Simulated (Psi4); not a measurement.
# Br2 (bromine): PBE/cc-pV5Z (density fitting with def2-universal-jkfit, sweep point 4)

What is the vertical ionisation energy of Br2 (bromine) at PBE/cc-pV5Z (density fitting with def2-universal-jkfit, sweep point 4)? 

The calculation is run with Psi4 1.11.

3 further runs of the same task are left out: 3 that didn't finish.

**Experimental background.**

Measured properties of the free Br₂ molecule

All values concern gaseous Br₂, and all except those from [15] are compiled in reference works. The equilibrium bond length of the ground state, from molecular spectroscopy, is 228.10 pm [2]. The rotational constants are Bₑ = 0.082107 cm⁻¹ and B₀ = 0.081948 cm⁻¹ [6]. For ⁷⁹Br₂ the harmonic wavenumber ωₑ is 325.321 cm⁻¹ from molecular spectroscopy [2] and 325.26 ± 0.1 cm⁻¹ from resonance Raman scattering of the gas [7]. Another compiled harmonic value is 323.2 cm⁻¹ [8]. The isotopologue matters at this level, since ωₑ of ⁷⁹Br⁸¹Br lies about 2 cm⁻¹ below that of ⁷⁹Br₂.

The spectroscopic dissociation energy D₀ is 1.9707 eV [2]. Spin-orbit coupling stabilises the separated atoms more than the molecule and lowers this energy by roughly 0.3 eV, which is decisive for a calculation that omits it; zero-point motion takes off a further 0.02 eV. At 298 K the bond dissociation energy is given as 46.1 kcal/mol [1] and 193 kJ/mol [3], which agree after conversion.

The formation enthalpy of the gas is 30.91 kJ/mol at 298 K, relative to liquid bromine [4], and 10.922 ± 0.03 kcal/mol at 0 K [5], where the stable element is solid. Both therefore include the cohesion of a condensed phase.

The first ionisation potential is 10.52 eV [12], and the average dipole polarizability is 7.02 × 10⁻²⁴ cm³ [11].

Two Rydberg states were reached from the ground state by (2+1) REMPI in a supersonic jet in helium, at a rotational temperature of about 25 K. The v = 1 level of [²Π₁/₂]c 5d; 0g⁺ was excited at a two-photon energy of about 81405 cm⁻¹ [15]. For the v = 2 level of [²Π₃/₂]c 6d; 0g⁺ the one-photon energy was 40666.5 cm⁻¹ [15], and the transition takes two such photons. These are energies of single vibronic levels, not vertical excitation energies.

Two other bond lengths are 2.284 Å [10] and an average length of 2.286 Å [9]; the equilibrium length above is the one to compare with a calculated energy minimum.

The electron affinity is less certain. It is given as 2.6 eV [14] and 2.53 eV [13], the latter an older value that later measurements place slightly lower.

An absorption maximum of 483 nm is given for ⁷⁹Br₂ [7]. It belongs to the ³Π(0u⁺) component and is not the maximum of the visible band as a whole, which lies near 415 nm.

Sources

[1] a printed reference work, on bond dissociation energies of gaseous molecules
[2] a printed reference work, on vibration-rotation spectra and constants of diatomic molecules
[3] a printed reference work, on chemical bond energies of small molecules
[4] a printed reference work, on standard thermodynamic data and third law
[5] a printed reference work, on enthalpies of formation of small gas molecules
[6] a printed reference work, on rotational constants and moments of inertia of molecules
[7] a printed reference work, on resonance Raman spectroscopy of diatomic species
[8] a printed reference work, on vibrational spectra and constants of diatomic molecules
[9] a printed reference work, on bond lengths and bond energies of small molecules
[10] a printed reference work, on preparation and properties of halogen fluorides
[11] a printed reference work, on average electric dipole polarizabilities of molecules
[12] a printed reference work, on ionic radii, ionisation potentials and electron affinities
[13] a printed reference work, on electron affinities and ionization energies of molecules
[14] a printed reference work, on molecular dipole moments, polarizabilities and electron affinities
[15] "Predissociation Dynamics of Br2 in the [2Π1/2]c5d; 0g+ and [2Π3/2]c6d; 0g+ Rydberg States by Velocity Map Imaging Study" (2022, doi:10.1021/acsomega.2c02921)

This is context; the session makes no direct comparison.

### Step 1. The molecule

Br2 has 2 atoms, charge 0, and is taken as a singlet. As SMILES, `BrBr`. The coordinates come from a PBE0-D4/def2-TZVP relaxation.

Bond lengths: Br1–Br2 2.281 Å.

### Step 2. A single-point energy at PBE/cc-pV5Z (density fitting with def2-universal-jkfit, sweep point 4)

The input, calc.dat:

```
memory 1600 MB

molecule {
  Br     0.972980    -0.325390     0.498520
  Br    -0.972980     0.325390    -0.498520
  symmetry c1
}

set {
  puream true
  scf_type df
  dft_radial_points 99
  dft_spherical_points 590
  df_basis_scf def2-universal-jkfit
}

energy_value = energy('pbe/cc-pV5Z')
```

Started as:

```sh
$ psi4 calc.dat calc.out -n 1
```

calc.out:

```text
[...]
  Running in c1 symmetry.
[...]
  Nuclear repulsion =  284.153756845485873
[...]
  Multiplicity = 1
[...]
  Nalpha       = 35
  Nbeta        = 35
[...]
    Number of basis functions: 208
[...]
   @DF-RKS iter   1: -5146.70227568681003   -2.00228e+00   1.60470e-02 ADIIS/DIIS
[...]
   @DF-RKS iter   7: -5147.64281209118599   -2.08927e-07   3.19574e-07 DIIS
[...]
    Orbital Energies [Eh]
    ---------------------
    Doubly Occupied:
       1A   -481.026729     2A   -481.026729     3A    -61.827920
       4A    -61.827920     5A    -55.743643     6A    -55.743640
       7A    -55.737460     8A    -55.737460     9A    -55.737460
      10A    -55.737460    11A     -8.444832    12A     -8.444823
      13A     -6.325469    14A     -6.325377    15A     -6.307530
      16A     -6.307530    17A     -6.307525    18A     -6.307525
      19A     -2.526549    20A     -2.524499    21A     -2.521295
      22A     -2.521295    23A     -2.520733    24A     -2.520733
      25A     -2.507902    26A     -2.507901    27A     -2.507853
      28A     -2.507852    29A     -0.790360    30A     -0.675796
      31A     -0.400465    32A     -0.328783    33A     -0.328783
      34A     -0.251411    35A     -0.251411
[...]
  @DF-RKS Final Energy: -5147.64281209118599
   => Energetics <=
    Nuclear Repulsion Energy =            284.1537568454858729
    One-Electron Energy =               -7730.4373007311651236
    Two-Electron Energy =                2480.4960184702413244
    DFT Exchange-Correlation Energy =    -181.8552866757479762
    Empirical Dispersion Energy =           0.0000000000000000
    VV10 Nonlocal Energy =                  0.0000000000000000
    Total Energy =                      -5147.6428120911859878
[...]
 Multipole Moments:
 ------------------------------------------------------------------------------------
     Multipole            Electronic (a.u.)      Nuclear  (a.u.)        Total (a.u.)
 ------------------------------------------------------------------------------------
 L = 1.  Multiply by 2.5417464519 to convert [e a0] to [Debye]
 Dipole X            :          0.0000000            0.0000000            0.0000000
 Dipole Y            :          0.0000000            0.0000000            0.0000000
 Dipole Z            :         -0.0000000            0.0000000           -0.0000000
 Magnitude           :                                                    0.0000000
[...]
```

Wall time 35 s (1 thread of Intel Xeon at 2.70GHz, shared host); peak memory 1.9 GiB.

### Step 3. The doublet cation at the same level

The input, br2.in:

```
memory 1.6 GB

molecule {
  1 2
  Br     0.972980    -0.325390     0.498520
  Br    -0.972980     0.325390    -0.498520
  symmetry c1
}

set {
  basis cc-pV5Z
  reference uks
  puream true
  scf_type df
  dft_radial_points 99
  dft_spherical_points 590
  maxiter 100
  df_basis_scf def2-universal-jkfit
}

E, wfn = energy("pbe", return_wfn=True)
```

Started as:

```sh
$ psi4 br2.in br2.out -n 1
```

br2.out:

```text
[...]
  Running in c1 symmetry.
[...]
  Nuclear repulsion =  284.153756845485873
[...]
  Multiplicity = 2
[...]
  Nalpha       = 35
  Nbeta        = 34
[...]
    Number of basis functions: 208
[...]
   @DF-UKS iter   1: -5146.45829009909176   -1.75830e+00   1.55296e-02 DIIS/ADIIS
[...]
   @DF-UKS iter  10: -5147.26460558318558   -1.47338e-09   9.49489e-08 DIIS
[...]
   @S^2 Observed:                7.517780698E-01
[...]
    Orbital Energies [Eh]
    ---------------------
    Alpha Occupied:
       1A   -481.326865     2A   -481.326865     3A    -62.125897
       4A    -62.125897     5A    -56.041045     6A    -56.041042
       7A    -56.038846     8A    -56.038846     9A    -56.034164
      10A    -56.034163    11A     -8.741824    12A     -8.741815
      13A     -6.619714    14A     -6.619623    15A     -6.612103
      16A     -6.612098    17A     -6.599984    18A     -6.599979
      19A     -2.823152    20A     -2.821816    21A     -2.821372
      22A     -2.821265    23A     -2.812732    24A     -2.812185
      25A     -2.807151    26A     -2.807104    27A     -2.805437
      28A     -2.805170    29A     -1.074726    30A     -0.962494
      31A     -0.672174    32A     -0.616748    33A     -0.591712
      34A     -0.542974    35A     -0.515497
[...]
  @DF-UKS Final Energy: -5147.26460558318558
   => Energetics <=
    Nuclear Repulsion Energy =            284.1537568454858729
    One-Electron Energy =               -7710.0090085645806539
    Two-Electron Energy =                2460.1241228890321509
    DFT Exchange-Correlation Energy =    -181.5334767531226703
    Empirical Dispersion Energy =           0.0000000000000000
    VV10 Nonlocal Energy =                  0.0000000000000000
    Total Energy =                      -5147.2646055831855847
[...]
 Multipole Moments:
 ------------------------------------------------------------------------------------
     Multipole            Electronic (a.u.)      Nuclear  (a.u.)        Total (a.u.)
 ------------------------------------------------------------------------------------
 L = 1.  Multiply by 2.5417464519 to convert [e a0] to [Debye]
 Dipole X            :          0.0000084            0.0000000            0.0000084
 Dipole Y            :          0.0000000            0.0000000            0.0000000
 Dipole Z            :         -0.0000000            0.0000000           -0.0000000
 Magnitude           :                                                    0.0000084
[...]
```

Run time: 45 s. Hardware: 1 thread of Intel Xeon at 2.70GHz, shared host; peak memory 1.9 GiB.

### Step 4. Outcome

At PBE/cc-pV5Z (density fitting with def2-universal-jkfit, sweep point 4):

| quantity | value |
| --- | --- |
| singlet Br2: total energy | -5147.64281 Eh |
| singlet Br2: dipole moment | 0.00 D |
| singlet Br2: HOMO energy | -6.84 eV |
| singlet Br2: LUMO energy | -4.45 eV |
| singlet Br2: HOMO–LUMO gap | 2.39 eV |
| doublet cation: total energy | -5147.26461 Eh |
| doublet cation: HOMO energy (highest over α and β) | -13.82 eV |
| doublet cation: LUMO energy (lowest over α and β) | -13.79 eV |
| doublet cation: ⟨S²⟩ | 0.752 |
| vertical ionisation energy (to the doublet cation) | 10.292 eV |

In words: Removing an electron at fixed nuclei costs 10.29 eV (993 kJ/mol). The negative HOMO energy of the first species, 6.84 eV, lies 3.45 eV below that difference.
